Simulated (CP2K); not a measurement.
# GFN2-xTB run of CH3NO (SMILES NC=O)

What is the energy change on altering one bond length of CH3NO at GFN2-xTB? 

The calculation is run with CP2K 2026.2.

3 further runs of the same task are left out: 3 that didn't finish.

**What is known from experiment.**

For gaseous formamide, a reference work gives a total dipole moment of 3.73 D [9], and another gives a proton affinity of 822.2 kJ/mol [8]. The compiled adiabatic ionisation energy from photoelectron spectroscopy is 10.13 eV, for removal of an electron from the 10a′ orbital [1]. A second compilation puts the first ionisation energy at 10.16 eV [2]. The vertical energy for the same orbital is 10.32 eV [1]. The 0.19 eV between the vertical and adiabatic values from the photoelectron work is a difference of definition, since only the adiabatic one includes relaxation of the ion's geometry. Deeper vertical ionisations are compiled at 14.18 eV (9a′), 14.75 eV (1a″) and 16.30 eV (8a′) [1]. The one-bond ¹³C–H coupling of the formyl group, from ¹³C NMR, is compiled as 188.3 Hz [10]; such couplings are normally measured in liquids, not in the gas.

The vibrational frequencies below belong to formamide in ices, not to the free molecule. The nearest to isolated conditions come from infrared absorption of formamide diluted in other ices at 15 K. In CO ice the C=O stretch lies at 1717.2 cm⁻¹, the NH₂ scissor at 1588.9 cm⁻¹ and the CH bend at 1393.9 cm⁻¹ [7]. In CO₂ ice the same modes appear at 1703.7, 1591.6 and 1398.0 cm⁻¹, the last being the main peak of its band [7]. A CN-stretch peak at 1277.0 cm⁻¹ in CO₂ ice weakens on warming, which the source takes as indicating the monomer, with a second peak assigned to the dimer [7].

Formamide ice deposited on gold, with some CO₂ as a pollutant, was measured at 15 K by reflection–absorption infrared spectroscopy. It shows the C=O stretch at 1683 cm⁻¹, the C–H stretch at 2886 cm⁻¹ and N–H stretches at 3169 and 3313 cm⁻¹ [5]. The C=O stretch thus differs by 34 cm⁻¹ between this ice and the dilute CO mixture. Stronger hydrogen bonding between formamide molecules is the likely main cause, as it lowers both C=O and N–H stretching frequencies.

Less direct are the bands that grow at 1698, 1390 and 1325 cm⁻¹ when a CO:NH₃ ice, deposited on CsI at 11 K, is irradiated with ultraviolet light. They are assigned to formamide by their match with its bands in a CO:NH₃:NH₂CHO mixture [6].

The thermochemical values are the most doubtful. The gas-phase enthalpy of formation is compiled as −46.5 kcal/mol [3] and as −193.9 kJ/mol [4]. The first is an older value, and both are more negative than the modern one, about −45 kcal/mol. The atomization enthalpy of 546.7 kcal/mol [3] rests on the older value and is therefore probably too large by one or two kcal/mol. A static calculation of the atomization energy should lie above the measured enthalpy by roughly 20 kcal/mol, because zero-point energy outweighs the thermal terms.

Sources

[1] a printed reference work, on ionization energies of small gas-phase molecules
[2] a printed reference work, on gas-phase proton affinities and ionisation energies
[3] a printed reference work, on atomization energies and formation heats of organic molecules
[4] a printed reference work, on standard thermodynamic properties of chemical substances
[5] "Hydrogenation at low temperatures does not always lead to saturation: the case of HNCO" (2015, arXiv:1502.03282)
[6] "Formation of NH2CHO and CH3CHO upon UV photoprocessing of interstellar ice analogs" (2020, arXiv:2004.01151)
[7] "The hunt for formamide in interstellar ices: A toolkit of laboratory infrared spectra in astronomically relevant ice mixtures and comparisons to ISO, Spitzer, and JWST observations" (2023, arXiv:2307.04790)
[8] a printed reference work, on gas-phase proton affinities of small molecules
[9] a printed reference work, on gas-phase electric dipole moments of small molecules
[10] a printed reference work, on carbon-13 NMR shifts and coupling constants

This is context; the session makes no direct comparison.

**1. The structure to begin with**

The species is CH3NO (6 atoms), meant as a singlet with charge 0. SMILES: `NC=O`. Geometry: relaxed at PBE0-D4/def2-TZVP. This is one conformer, not always the lowest.

Bond lengths: N1–C2 1.351 Å, C2–O3 1.206 Å, N1–H4 1.006 Å, N1–H5 1.003 Å, C2–H6 1.107 Å. Angles: N1–C2–O3 125.0°, N1–C2–H6 112.3°, O3–C2–H6 122.7°, C2–N1–H4 119.3°, C2–N1–H5 121.3°, H4–N1–H5 119.4°.

**2. A single-point energy at GFN2-xTB**

The input, mol.inp:

```
&GLOBAL
   PROJECT mol
   RUN_TYPE ENERGY
   PRINT_LEVEL MEDIUM
&END GLOBAL
&FORCE_EVAL
   METHOD Quickstep
   &DFT
      &QS
         METHOD XTB
         EPS_DEFAULT 1.0E-10
         &XTB
            GFN_TYPE TBLITE
            &TBLITE
               METHOD GFN2
            &END TBLITE
            CHECK_ATOMIC_CHARGES F
         &END XTB
      &END QS
      &POISSON
         PERIODIC NONE
         POISSON_SOLVER ANALYTIC
      &END POISSON
      &SCF
         SCF_GUESS ATOMIC
         EPS_SCF 1.0E-07
         MAX_SCF 150
         ADDED_MOS 2
         &DIAGONALIZATION
            ALGORITHM STANDARD
         &END DIAGONALIZATION
         &MIXING
            METHOD DIRECT_P_MIXING
            ALPHA 0.4
         &END MIXING
      &END SCF
      &PRINT
         &MOMENTS
            PERIODIC F
            REFERENCE COM
            MAX_MOMENT 1
         &END MOMENTS
         &MO ON
            ENERGIES T
            OCCUPATION_NUMBERS T
            NDIGITS 6
            &EACH
               QS_SCF 0
            &END EACH
            ADD_LAST NUMERIC
         &END MO
         &HIRSHFELD OFF
         &END HIRSHFELD
      &END PRINT
   &END DFT
   &SUBSYS
      &CELL
         ABC 10.3 10.4 9.3
         PERIODIC NONE
      &END CELL
      &COORD
         N      5.365285     4.635810     4.280965
         C      5.095315     5.788480     4.931675
         O      4.001675     6.129520     5.308515
         H      4.615345     3.995060     4.082455
         H      6.298325     4.407290     3.991485
         H      6.001455     6.404940     5.088765
      &END COORD
   &END SUBSYS
&END FORCE_EVAL
```

Launch:

```console
$ OMP_NUM_THREADS=1 cp2k.psmp -i mol.inp -o mol.out
```

What it wrote:

```text
CP2K| version string:                                       CP2K version 2026.2
[...]
 GLOBAL| Method name                                                        CP2K
[...]
 GLOBAL| Run type                                                         ENERGY
[...]
                             - Atoms:                                          6
[...]
                             - Spherical basis functions:                     15
[...]
 Number of electrons:                                                         18
[...]
  *** SCF run converged in    15 steps ***
[...]
  Fermi energy:                                                -0.25257886713310
[...]
 TB_DIPOLE| Moment [Debye]          2.38308982      -2.11723190      -1.53924729
 TB_DIPOLE| Derivative [a.u.]       0.00000000       0.00000000       0.00000000
[...]
 ENERGY| Total FORCE_EVAL ( QS ) energy [hartree]            -10.644182480179783
[...]
```

It took 0.22 s on 1 thread of Arm Neoverse V2, shared host.

**3. The distorted shape**

The input, calc.inp:

```
&GLOBAL
  PROJECT calc
  RUN_TYPE ENERGY
  PRINT_LEVEL MEDIUM
&END GLOBAL

&FORCE_EVAL
  METHOD Quickstep
  &DFT
    CHARGE 0
    MULTIPLICITY 1
    &QS
      METHOD XTB
      EPS_DEFAULT 1.0E-10
      &XTB
        GFN_TYPE TBLITE
        &TBLITE
          METHOD GFN2
        &END TBLITE
        CHECK_ATOMIC_CHARGES F
      &END XTB
    &END QS
    &POISSON
      PERIODIC NONE
      POISSON_SOLVER ANALYTIC
    &END POISSON
    &SCF
      SCF_GUESS ATOMIC
      EPS_SCF 1.0E-07
      MAX_SCF 150
      ADDED_MOS 2
      &DIAGONALIZATION
        ALGORITHM STANDARD
      &END DIAGONALIZATION
      &MIXING
        METHOD DIRECT_P_MIXING
        ALPHA 0.4
      &END MIXING
    &END SCF
    &PRINT
      &MOMENTS
        PERIODIC F
        REFERENCE COM
        MAX_MOMENT 1
      &END MOMENTS
      &MO ON
        ENERGIES T
        OCCUPATION_NUMBERS T
        NDIGITS 6
        &EACH
          QS_SCF 0
        &END EACH
        ADD_LAST NUMERIC
      &END MO
      &HIRSHFELD OFF
      &END HIRSHFELD
    &END PRINT
  &END DFT
  &SUBSYS
    &CELL
      ABC [angstrom] 10.6 11.2 9.5
      PERIODIC NONE
    &END CELL
    &COORD
      N      5.658424     5.420268     4.454588
      C      5.388454     6.572938     5.105298
      O      4.294814     6.913978     5.482138
      H      4.008536     4.010602     4.017862
      H      6.591464     5.191748     4.165109
      H      6.294594     7.189398     5.262388
    &END COORD
  &END SUBSYS
&END FORCE_EVAL
```

Launch:

```console
$ OMP_NUM_THREADS=1 cp2k.psmp -i calc.inp > calc.out 2>&1
```

What it wrote:

```text
CP2K| version string:                                       CP2K version 2026.2
[...]
 GLOBAL| Method name                                                        CP2K
[...]
 GLOBAL| Run type                                                         ENERGY
[...]
                             - Atoms:                                          6
[...]
                             - Spherical basis functions:                     15
[...]
 Number of electrons:                                                         18
[...]
  *** SCF run converged in    20 steps ***
[...]
  Fermi energy:                                                -0.39433096867593
[...]
 TB_DIPOLE| Moment [Debye]          2.04282223      -1.40132543      -1.10376321
 TB_DIPOLE| Derivative [a.u.]       0.00000000       0.00000000       0.00000000
[...]
 ENERGY| Total FORCE_EVAL ( QS ) energy [hartree]            -10.484629220220315
[...]
```

Run time: 0.24 s. Hardware: 1 thread of Arm Neoverse V2, shared host.

**4. Outcome**

At GFN2-xTB:

```
                                                         quantity         value
                                        first shape: total energy  -10.64418 Eh
           first shape: dipole moment (from atomic charges alone)        3.54 D
                                         first shape: HOMO energy     -11.06 eV
                                         first shape: LUMO energy      -5.98 eV
                                       first shape: HOMO–LUMO gap       5.09 eV
                                   first shape: dispersion energy  -4.36 kJ/mol
                                    distorted shape: total energy  -10.48463 Eh
       distorted shape: dipole moment (from atomic charges alone)        2.71 D
                                     distorted shape: HOMO energy     -11.25 eV
                                     distorted shape: LUMO energy     -10.21 eV
                                   distorted shape: HOMO–LUMO gap       1.04 eV
                               distorted shape: dispersion energy  -4.58 kJ/mol
energy change with the N1–H4 bond stretched from 1.006 to 2.214 Å      4.342 eV
```

One bond (distorted shape) is far stretched, which a spin-restricted single reference describes badly. With the N1–H4 bond stretched from 1.006 to 2.214 Å the energy rises by 4.34 eV (100 kcal/mol). The first shape isn't relaxed at this level, so the change isn't measured from a minimum. A restricted reference can't describe the breaking bond well at this length. The dipole (first shape) comes from point charges on the atoms alone, without atomic dipoles, so it is partial. The dipole (distorted shape) comes from point charges on the atoms alone, without atomic dipoles, so it is partial.
